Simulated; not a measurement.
# Zr, Zr36N defect cell: relaxing cell and atoms, single point and relaxing the atoms, part 3 of 4

Aim: for Zr, Zr36N defect cell, 6 runs in a chain (relaxing cell and atoms, single point and relaxing the atoms).

DFT PBEsol, scalar-relativistic, plane waves, PAW.

### 6 Relaxing the atoms

It takes the final geometry of step 3: N added.

Contents of input.yaml:

```yaml
crystal:
  lattice:
    - [9.5563918627, 0.0, 0.0]
    - [-4.7781959313, 8.2760781216, 0.0]
    - [0.0, 0.0, 10.2262340187]
  atoms:
    - { symbol: Zr, position: [0.1111111111, 0.2222222222, 0.125] }
    - { symbol: Zr, position: [0.1111111111, 0.2222222222, 0.625] }
    - { symbol: Zr, position: [0.1111111111, 0.5555555556, 0.125] }
    - { symbol: Zr, position: [0.1111111111, 0.5555555556, 0.625] }
    - { symbol: Zr, position: [0.1111111111, 0.8888888889, 0.125] }
    - { symbol: Zr, position: [0.1111111111, 0.8888888889, 0.625] }
    - { symbol: Zr, position: [0.4444444444, 0.2222222222, 0.125] }
    - { symbol: Zr, position: [0.4444444444, 0.2222222222, 0.625] }
    - { symbol: Zr, position: [0.4444444444, 0.5555555556, 0.125] }
    - { symbol: Zr, position: [0.4444444444, 0.5555555556, 0.625] }
    - { symbol: Zr, position: [0.4444444444, 0.8888888889, 0.125] }
    - { symbol: Zr, position: [0.4444444444, 0.8888888889, 0.625] }
    - { symbol: Zr, position: [0.7777777778, 0.2222222222, 0.125] }
    - { symbol: Zr, position: [0.7777777778, 0.2222222222, 0.625] }
    - { symbol: Zr, position: [0.7777777778, 0.5555555556, 0.125] }
    - { symbol: Zr, position: [0.7777777778, 0.5555555556, 0.625] }
    - { symbol: Zr, position: [0.7777777778, 0.8888888889, 0.125] }
    - { symbol: Zr, position: [0.7777777778, 0.8888888889, 0.625] }
    - { symbol: Zr, position: [0.2222222222, 0.1111111111, 0.375] }
    - { symbol: Zr, position: [0.2222222222, 0.1111111111, 0.875] }
    - { symbol: Zr, position: [0.2222222222, 0.4444444444, 0.375] }
    - { symbol: Zr, position: [0.2222222222, 0.4444444444, 0.875] }
    - { symbol: Zr, position: [0.2222222222, 0.7777777778, 0.375] }
    - { symbol: Zr, position: [0.2222222222, 0.7777777778, 0.875] }
    - { symbol: Zr, position: [0.5555555556, 0.1111111111, 0.375] }
    - { symbol: Zr, position: [0.5555555556, 0.1111111111, 0.875] }
    - { symbol: Zr, position: [0.5555555556, 0.4444444444, 0.375] }
    - { symbol: Zr, position: [0.5555555556, 0.4444444444, 0.875] }
    - { symbol: Zr, position: [0.5555555556, 0.7777777778, 0.375] }
    - { symbol: Zr, position: [0.5555555556, 0.7777777778, 0.875] }
    - { symbol: Zr, position: [0.8888888889, 0.1111111111, 0.375] }
    - { symbol: Zr, position: [0.8888888889, 0.1111111111, 0.875] }
    - { symbol: Zr, position: [0.8888888889, 0.4444444444, 0.375] }
    - { symbol: Zr, position: [0.8888888889, 0.4444444444, 0.875] }
    - { symbol: Zr, position: [0.8888888889, 0.7777777778, 0.375] }
    - { symbol: Zr, position: [0.8888888889, 0.7777777778, 0.875] }
    - { symbol: "N", position: [0.1666666667, 0.0, 0.25] }
scf:
  occupations: { method: methfessel_paxton, width: 0.1 }
output:
  forces: true
  stress: false
  eigenvalues: true
hamiltonian:
  xc: pbesol
kpoints:
  mp_grid: { grid: [4, 4, 4] }
relax:
  f_tol: 0.02
  adjacent_minimum: "off"
  escape_saddle: false
```

Command:

```
dft run input.yaml --threads 8 --pin off --max-ram 24576MiB --backend cpu --events-out ev --progress --plain --runs-dir out
```

The program printed:

```text
Warning: RAYON_NUM_THREADS=8 ignored (pool sized by the plan → 8); use --threads N
Engine: dft, x86_64-unknown-linux-gnu
Pseudopotentials: kind: paw
Pseudopotential: Zr, paw, valence charge 12, recommended cutoff 420 eV (normal), Zr.paw
Pseudopotential: N, paw, valence charge 5, recommended cutoff 420 eV (normal), N.paw
Functional definition: PBEsol
  exchange = pbesol_x
  correlation = pbesol_c
Crystal: 37 atoms, lattice volume = 808.787 Å³
Basis set: ecut = 420 eV, 15755 PW (Γ), exchange–correlation on 128×128×144 points (8 copies of the dense FFT grid, shifted against one another)
Bands: 263, of which v1, the nominal top of the filled ones, is band 219 counted from 1 (218 counted from 0)
Symmetry: 4 space group operations
Space group: C2/m (ITA 12), of the structure as read, at distance tolerance 9.3e-5 Å
k-points: 24 of 64
Non-local potential: Zr, projectors of the file, l = 0: 3, l = 1: 2, l = 2: 2, l = 3: 2
Non-local potential: N, projectors of the file, l = 0: 2, l = 1: 2, l = 2: 1
PAW form: soft (Blöchl's): semilocal exchange-correlation on the pseudo side does not see the compensation charge
PAW frozen core: Zr, regenerated for the run's functional, and the local potential with it (the file was generated under x = pbe(κ = 0.804, μ = 0.2195149727645171), c = pbe(β = 0.06672455060314922))
PAW frozen core: N, regenerated for the run's functional, and the local potential with it (the file was generated under x = pbe(κ = 0.804, μ = 0.2195149727645171), c = pbe(β = 0.06672455060314922))
PAW one-centre angular grid: Zr, 590 points (default); XC on 64 Gauss nodes
PAW one-centre angular grid: N, 110 points (default); XC on 64 Gauss nodes
Initial density: superposition of atomic densities (neutral atoms: chi_scale 0, normalization atom), corrected by the library's trained network
Initial wavefunctions: pseudopotential atomic-orbital guess
Functional: x = pbesol(κ = 0.804, μ = 0.12345679012345678), c = pbesol(β = 0.046)
SCF iter   1: F=—  HF=-149003.840878 eV  |F-HF|=—  |Δ(HF+E_count)|=         —  Δρ=9.46e-3  dr2=4.26e0  ethr=1.77e-3  ⟨swp⟩=6.3  Hψ=24773  notcnv=0
preconditioner: auto → Kerker (q_TF=auto, 2.462 Å⁻¹)  [metal: Δε(μ)=0.004 eV  Ē_g=2.861 eV  σ=0.100 eV  W_gap=0.04  n_scr=212 (ndim 8)  ℏωp=15.9 eV  f_vac=0.000  D(μ)=41.95/eV (n_scr^D=392)]
SCF iter   2: F=—  HF=-149003.513810 eV  |F-HF|=—  |Δ(HF+E_count)|=   3.27e-1  S|Δr|=    0.00e0  Δρ=4.01e-3  dr2=4.38e-1  ethr=9.76e-4  ⟨swp⟩=1.5  Hψ=7375  notcnv=0  defer=45
SCF iter   3: F=—  HF=-149003.467845 eV  |F-HF|=—  |Δ(HF+E_count)|=   4.60e-2  S|Δr|=    0.00e0  Δρ=1.48e-3  dr2=3.34e-2  ethr=1.00e-4  ⟨swp⟩=2.1  Hψ=7655  notcnv=0  defer=45
SCF iter   4: F=—  HF=-149003.463567 eV  |F-HF|=—  |Δ(HF+E_count)|=   4.28e-3  S|Δr|=    0.00e0  Δρ=4.59e-4  dr2=3.27e-3  ethr=7.65e-6  ⟨swp⟩=2.0  Hψ=7983  notcnv=0  defer=281
SCF iter   5: F=—  HF=-149003.464386 eV  |F-HF|=—  |Δ(HF+E_count)|=   8.19e-4  S|Δr|=    0.00e0  Δρ=1.25e-4  dr2=1.91e-4  ethr=7.49e-7  ⟨swp⟩=2.2  Hψ=10293  notcnv=0  defer=281
SCF iter   6: F=—  HF=-149003.464361 eV  |F-HF|=—  |Δ(HF+E_count)|=   2.47e-5  S|Δr|=    0.00e0  Δρ=5.42e-5  dr2=7.12e-5  ethr=4.36e-8  ⟨swp⟩=2.4  Hψ=10549  notcnv=0  defer=281
SCF iter   7: F=-149003.464352 eV  HF=-149003.464353 eV  |F-HF|=9.83e-7  |Δ(HF+E_count)|=   7.96e-6  S|Δr|=    0.00e0  Δρ=1.15e-5  dr2=1.68e-6  ethr=2.29e-9  ⟨swp⟩=13.1  Hψ=26504  notcnv=0
the search or the solves at the SCF's close seem to have found levels that the self-consistency loop had missed (the run counts 1). By its estimate they hold under 1e-12 electrons; where the run keeps them, the occupations were computed again with them
SCF 1 converged in 7 iterations: F = -149003.464352 eV  dr2 = 1.68e-6
relax step   1: F+E_penalty+E_count = -149003.46435188 eV  Δ(F+E_penalty+E_count) = +0.000e0 eV  max|allowed force component| = 1.626e1 eV/Å  Δτ_max = 0.0000 Å  (7 SCF iters, dr2 threshold 1.00e-5 eV, accepted)
[... from here on, the SCF cycles and remarks between the steps are left out ...]
relax step   2: F+E_penalty+E_count = -149008.40718370 eV  Δ(F+E_penalty+E_count) = -4.943e0 eV  max|allowed force component| = 5.609e0 eV/Å  Δτ_max = 0.1994 Å  (7 SCF iters, dr2 threshold 1.00e-4 eV, accepted)
relax step   3: F+E_penalty+E_count = -149010.45402273 eV  Δ(F+E_penalty+E_count) = -2.047e0 eV  max|allowed force component| = 1.326e0 eV/Å  Δτ_max = 0.1940 Å  (6 SCF iters, dr2 threshold 1.00e-4 eV, accepted)
relax step   4: F+E_penalty+E_count = -149011.26598223 eV  Δ(F+E_penalty+E_count) = -8.120e-1 eV  max|allowed force component| = 6.698e-1 eV/Å  Δτ_max = 0.2000 Å  (6 SCF iters, dr2 threshold 1.00e-4 eV, accepted)
relax step   5: F+E_penalty+E_count = -149011.59395664 eV  Δ(F+E_penalty+E_count) = -3.280e-1 eV  max|allowed force component| = 3.690e-1 eV/Å  Δτ_max = 0.1987 Å  (6 SCF iters, dr2 threshold 2.80e-5 eV, accepted)
relax step   6: F+E_penalty+E_count = -149011.50712588 eV  Δ(F+E_penalty+E_count) = +8.683e-2 eV  max|allowed force component| = 2.617e-1 eV/Å  Δτ_max = 0.2000 Å  (6 SCF iters, dr2 threshold 3.48e-5 eV, rejected (line search))
relax step   7: F+E_penalty+E_count = -149011.66955229 eV  Δ(F+E_penalty+E_count) = -7.560e-2 eV  max|allowed force component| = 6.559e-2 eV/Å  Δτ_max = 0.0734 Å  (8 SCF iters, accepted)
relax step   8: F+E_penalty+E_count = -149011.67247514 eV  Δ(F+E_penalty+E_count) = -2.923e-3 eV  max|allowed force component| = 6.296e-2 eV/Å  Δτ_max = 0.0295 Å  (8 SCF iters, accepted)
relax step   9: F+E_penalty+E_count = -149011.67604961 eV  Δ(F+E_penalty+E_count) = -3.574e-3 eV  max|allowed force component| = 1.241e-2 eV/Å  Δτ_max = 0.0189 Å  (7 SCF iters, accepted)
SCF converged after 7 iterations
Stability not checked: this state was not tested for a lower state beside it, because cold or Methfessel-Paxton smearing, or corrected tetrahedra, fill the levels in a way that the test cannot read (fill_not_monotonic; see scf.lower_state_search)
Free energy (F): -149011.676050 eV
Harris-Foulkes:  -149011.676050 eV  (|F-HF|=2.40e-8)
Internal energy: -149011.688222 eV  (E = F + TS)
E sigma→0 (E₀):  -149011.679093 eV
Entropy (-TS):   0.012172 eV (0.329 meV/atom)
Fermi energy:    14.414424 eV
--- Per-component energies (eV) ---
  E_band       = -3190.664149
  E_kinetic    = 12146.422511
  E_local      = -22374.171565  (includes V_loc(G=0)·N_el)
  E_nonlocal   = 3013.077127
  E_hartree    = 6964.177506
  E_xc         = -5841.238052
  E_vxc        = -6935.672255  (∫ρ·V_xc dr)
  E_paw        = -104534.450739  (= ΣΔE_a)
  E_vpaw       = -2968.677143  (= ΣTr[D̂ρ^β])
  E_aug_tail   = 0.000935  (compensation charges beyond the density's cutoff)
  E_ewald      = -38391.499979
  E_core_change = 5.994035  (= ΣΔE_core)
  E_smearing   = 0.012172  (= −TS)
  E_closure    = 0.000000  (closes the sum)
  Σ components = -149011.676050   (vs F -149011.676050, Δ=0.00e0)
--- Forces (eV/Å), atoms counted from 1 ---
  atom   1  Zr    -0.00744141    -0.00751621     0.00931224
  atom   2  Zr    -0.00386172    -0.00138714    -0.00114385
  atom   3  Zr    -0.00339739     0.00094231     0.00367522
  atom   4  Zr    -0.00747136     0.00487705    -0.00046908
  atom   5  Zr     0.00000000     0.00451211     0.00583616
  atom   6  Zr    -0.00000000    -0.00687214     0.00108798
  atom   7  Zr     0.00744141    -0.00751621     0.00931224
  atom   8  Zr     0.00386172    -0.00138714    -0.00114385
  atom   9  Zr    -0.00000000    -0.00171513     0.00150511
  atom  10  Zr    -0.00000000    -0.00422143     0.00064590
  atom  11  Zr     0.00087666    -0.00034713    -0.00282727
  atom  12  Zr    -0.00140360     0.00561048     0.00567323
  atom  13  Zr     0.00000000     0.00266228    -0.00304711
  atom  14  Zr    -0.00000000    -0.01241098    -0.00013278
  atom  15  Zr     0.00339739     0.00094231     0.00367522
  atom  16  Zr     0.00747136     0.00487705    -0.00046908
  atom  17  Zr    -0.00087666    -0.00034713    -0.00282727
  atom  18  Zr     0.00140360     0.00561048     0.00567323
  atom  19  Zr    -0.00000000    -0.00451211    -0.00583616
  atom  20  Zr     0.00000000     0.00687214    -0.00108798
  atom  21  Zr     0.00339739    -0.00094231    -0.00367522
  atom  22  Zr     0.00747136    -0.00487705     0.00046908
  atom  23  Zr     0.00744141     0.00751621    -0.00931224
  atom  24  Zr     0.00386172     0.00138714     0.00114385
  atom  25  Zr     0.00087666     0.00034713     0.00282727
  atom  26  Zr    -0.00140360    -0.00561048    -0.00567323
  atom  27  Zr    -0.00339739    -0.00094231    -0.00367522
  atom  28  Zr    -0.00747136    -0.00487705     0.00046908
  atom  29  Zr    -0.00000000    -0.00266228     0.00304711
  atom  30  Zr     0.00000000     0.01241098     0.00013278
  atom  31  Zr    -0.00087666     0.00034713     0.00282727
  atom  32  Zr     0.00140360    -0.00561048    -0.00567323
  atom  33  Zr     0.00000000     0.00171513    -0.00150511
  atom  34  Zr     0.00000000     0.00422143    -0.00064590
  atom  35  Zr    -0.00744141     0.00751621    -0.00931224
  atom  36  Zr    -0.00386172     0.00138714     0.00114385
  atom  37  N     -0.00000000     0.00000000     0.00000000
  max |Σ_I F_I| component: 3.47e-18 eV/Å
--- Band table (eV; the first three rows and the last of 24) ---
  k-point 0: bands = ["-34.1419", "-34.0920", "-34.0851", "-34.0626", "-34.0522", "-34.0396", "-34.0315", "-34.0167", "-34.0149", "-34.0005", "-33.9961", "-33.9913", "-33.9750", "-33.9698", "-33.9651", "-33.9582", "-33.9428", "-33.9338", "-33.9254", "-33.8937", "-33.8924", "-33.8909", "-33.8826", "-33.8794", "-33.8724", "-33.8619", "-33.8529", "-33.8449", "-33.8351", "-33.8305", "-33.8247", "-33.8189", "-33.7844", "-33.7793", "-33.7725", "-33.7705", "-12.7938", "-12.7034", "-12.5882", "-12.5869", "-12.5664", "-12.5655", "-12.5446", "-12.5409", "-12.5322", "-12.5248", "-12.5218", "-12.4933", "-12.4832", "-12.4802", "-12.4682", "-12.4539", "-12.4535", "-12.4426", "-12.4320", "-12.4201", "-12.4106", "-12.4018", "-12.3911", "-12.3898", "-12.3897", "-12.3733", "-12.3613", "-12.3554", "-12.3552", "-12.3361", "-12.3256", "-12.2866", "-12.2771", "-12.2747", "-12.2705", "-12.2436", "-12.2353", "-12.2284", "-12.2244", "-12.2139", "-12.2008", "-12.1843", "-12.1825", "-12.1777", "-12.1660", "-12.1433", "-12.1329", "-12.1178", "-12.1167", "-12.0691", "-12.0671", "-12.0301", "-11.9946", "-11.9880", "-11.9710", "-11.9666", "-11.9655", "-11.9475", "-11.9334", "-11.9261", "-11.9155", "-11.9093", "-11.9075", "-11.9038", "-11.9019", "-11.8933", "-11.8770", "-11.8723", "-11.8683", "-11.8351", "-11.8313", "-11.8310", "-11.8306", "-11.8282", "-11.8080", "-11.8044", "-11.7944", "-11.7909", "-11.7741", "-11.7711", "-11.7565", "-11.7514", "-11.7423", "-11.7198", "-11.7191", "-11.7080", "-11.7067", "-11.7048", "-11.6972", "-11.6922", "-11.6744", "-11.6712", "-11.6620", "-11.6578", "-11.6496", "-11.6451", "-11.6423", "-11.6243", "-11.6221", "-11.6211", "-11.6206", "-11.6113", "-11.6073", "-11.5915", "-11.5714", "-11.5262", "-11.5196", "-11.4702", "0.0599", "8.9341", "9.2774", "9.4678", "9.5017", "10.6397", "10.7317", "11.1724", "11.2618", "11.2898", "11.3131", "11.3338", "11.3931", "11.5741", "11.6358", "11.6813", "11.7119", "11.7132", "11.7231", "11.8122", "11.8405", "11.8699", "11.8802", "11.9843", "12.0190", "12.0487", "12.2196", "12.2478", "12.3758", "12.3779", "12.4312", "12.4645", "12.6199", "12.6543", "12.6856", "12.7198", "12.7981", "12.9012", "12.9064", "12.9617", "13.0583", "13.0632", "13.1040", "13.1047", "13.1400", "13.1444", "13.2342", "13.2520", "13.2901", "13.3102", "13.3346", "13.3640", "13.4059", "13.4689", "13.5131", "13.5534", "13.5590", "13.5608", "13.5882", "13.6330", "13.6426", "13.7116", "13.7628", "13.8216", "13.8285", "13.9382", "14.0946", "14.1078", "14.1701", "14.2074", "14.3104", "14.3180", "14.3712", "14.4128", "14.4941", "14.5320", "14.6031", "14.6412", "14.7269", "14.8188", "14.8197", "14.8540", "14.9751", "14.9911", "15.0260", "15.0587", "15.0754", "15.0972", "15.1165", "15.1395", "15.1757", "15.2234", "15.2304", "15.2653", "15.2683", "15.2878", "15.3091", "15.3732", "15.4115", "15.4801", "15.5011", "15.5241", "15.5618", "15.5649", "15.5675", "15.6747", "15.7133", "15.7292", "15.7348", "15.7593", "15.7630", "15.7833", "15.8710", "15.8984", "15.9771", "16.0771", "16.0883", "16.1203", "16.2408"]
[... 3 lines left out ...]
--- Relaxed structure (9 steps of the walk, 8 accepted, 0 SCFs on fresh bases) ---
  F+E_penalty+E_count = -149011.67604961 eV   max|allowed force component| = 1.241e-2 eV/Å
  atoms:
    - { symbol: Zr, position: [0.0895837647066109, 0.16291192016246314, 0.1488799775073119] }
    - { symbol: Zr, position: [0.09577215155262447, 0.2314583738597288, 0.638115145732915] }
    - { symbol: Zr, position: [0.10954279423459248, 0.5322878712786223, 0.12271012745470476] }
    - { symbol: Zr, position: [0.12294813291338139, 0.5720654658938058, 0.6143839994177862] }
    - { symbol: Zr, position: [0.08683527584050471, 0.840337218347676, 0.08313172099148769] }
    - { symbol: Zr, position: [0.10948420351765803, 0.8856350737019827, 0.627114937125748] }
    - { symbol: Zr, position: [0.4066614887891855, 0.1629119201624632, 0.1488799775073119] }
    - { symbol: Zr, position: [0.4690195556404375, 0.23145837385972876, 0.638115145732915] }
    - { symbol: Zr, position: [0.4244595798347046, 0.5155858263360759, 0.1312347021671304] }
    - { symbol: Zr, position: [0.43574151268654576, 0.5381496920397582, 0.6308209781101546] }
    - { symbol: Zr, position: [0.44739367254478507, 0.8649847998710211, 0.12169516413768586] }
    - { symbol: Zr, position: [0.44930185468878986, 0.8969399222360801, 0.618283216026731] }
    - { symbol: Zr, position: [0.7758364479116905, 0.21833956249004818, 0.11955334680751957] }
    - { symbol: Zr, position: [0.785190432923505, 0.23704753251367697, 0.629015896131602] }
    - { symbol: Zr, position: [0.7560784103773632, 0.5322878712786224, 0.12271012745470476] }
    - { symbol: Zr, position: [0.7824506663137576, 0.5720654658938058, 0.6143839994177862] }
    - { symbol: Zr, position: [0.7509244606595695, 0.864984799871021, 0.12169516413768586] }
    - { symbol: Zr, position: [0.7809714008806236, 0.8969399222360799, 0.618283216026731] }
    - { symbol: Zr, position: [0.2464980574928287, 0.15966278165232395, 0.4168682790085126] }
    - { symbol: Zr, position: [0.22384912981567545, 0.11436492629801753, 0.8728850628742523] }
    - { symbol: Zr, position: [0.22379053909874083, 0.46771212872137774, 0.37728987254529545] }
    - { symbol: Zr, position: [0.21038520041995196, 0.4279345341061943, 0.8856160005822142] }
    - { symbol: Zr, position: [0.24374956862672237, 0.8370880798375367, 0.3511200224926883] }
    - { symbol: Zr, position: [0.2375611817807089, 0.7685416261402714, 0.8618848542670854] }
    - { symbol: Zr, position: [0.5824088726737641, 0.13501520012897913, 0.3783048358623142] }
    - { symbol: Zr, position: [0.5523619324527098, 0.10306007776392001, 0.8817167839732691] }
    - { symbol: Zr, position: [0.5772549229559701, 0.4677121287213778, 0.37728987254529545] }
    - { symbol: Zr, position: [0.5508826670195756, 0.42793453410619425, 0.8856160005822142] }
    - { symbol: Zr, position: [0.5574968854216426, 0.7816604375099518, 0.38044665319248056] }
    - { symbol: Zr, position: [0.5481429004098282, 0.7629524674863231, 0.8709841038683985] }
    - { symbol: Zr, position: [0.8859396607885484, 0.1350152001289791, 0.3783048358623142] }
    - { symbol: Zr, position: [0.8840314786445435, 0.10306007776392002, 0.8817167839732691] }
    - { symbol: Zr, position: [0.9088737534986288, 0.4844141736639244, 0.36876529783286977] }
    - { symbol: Zr, position: [0.8975918206467878, 0.4618503079602421, 0.8691790218898457] }
    - { symbol: Zr, position: [0.926671844544148, 0.837088079837537, 0.3511200224926883] }
    - { symbol: Zr, position: [0.8643137776928957, 0.7685416261402712, 0.8618848542670854] }
    - { symbol: N, position: [0.16666666666666666, 1.2151537928027377e-18, 0.25000000000000006] }
```

Wall time 6.8 min (8 threads of Intel Xeon Platinum 8488C (Sapphire Rapids), shared host); peak memory 10 GiB.

The steps of the relaxation:

| step | E - E(step 1) (eV/cell) | largest force component (eV/Å) |
| --- | --- | --- |
| 1 | 0.0000 | 16.2562 |
| 2 | -4.9428 | 5.6086 |
| 3 | -6.9897 | 1.3256 |
| 4 | -7.8016 | 0.6698 |
| 5 | -8.1296 | 0.3690 |
| 6 | -8.0428 | 0.2617 |
| 7 | -8.2052 | 0.0656 |
| 8 | -8.2081 | 0.0630 |
| 9 | -8.2117 | 0.0124 |

Step 1 is the start. Step 6 was tried and not accepted.

[end of part 3 of 4]
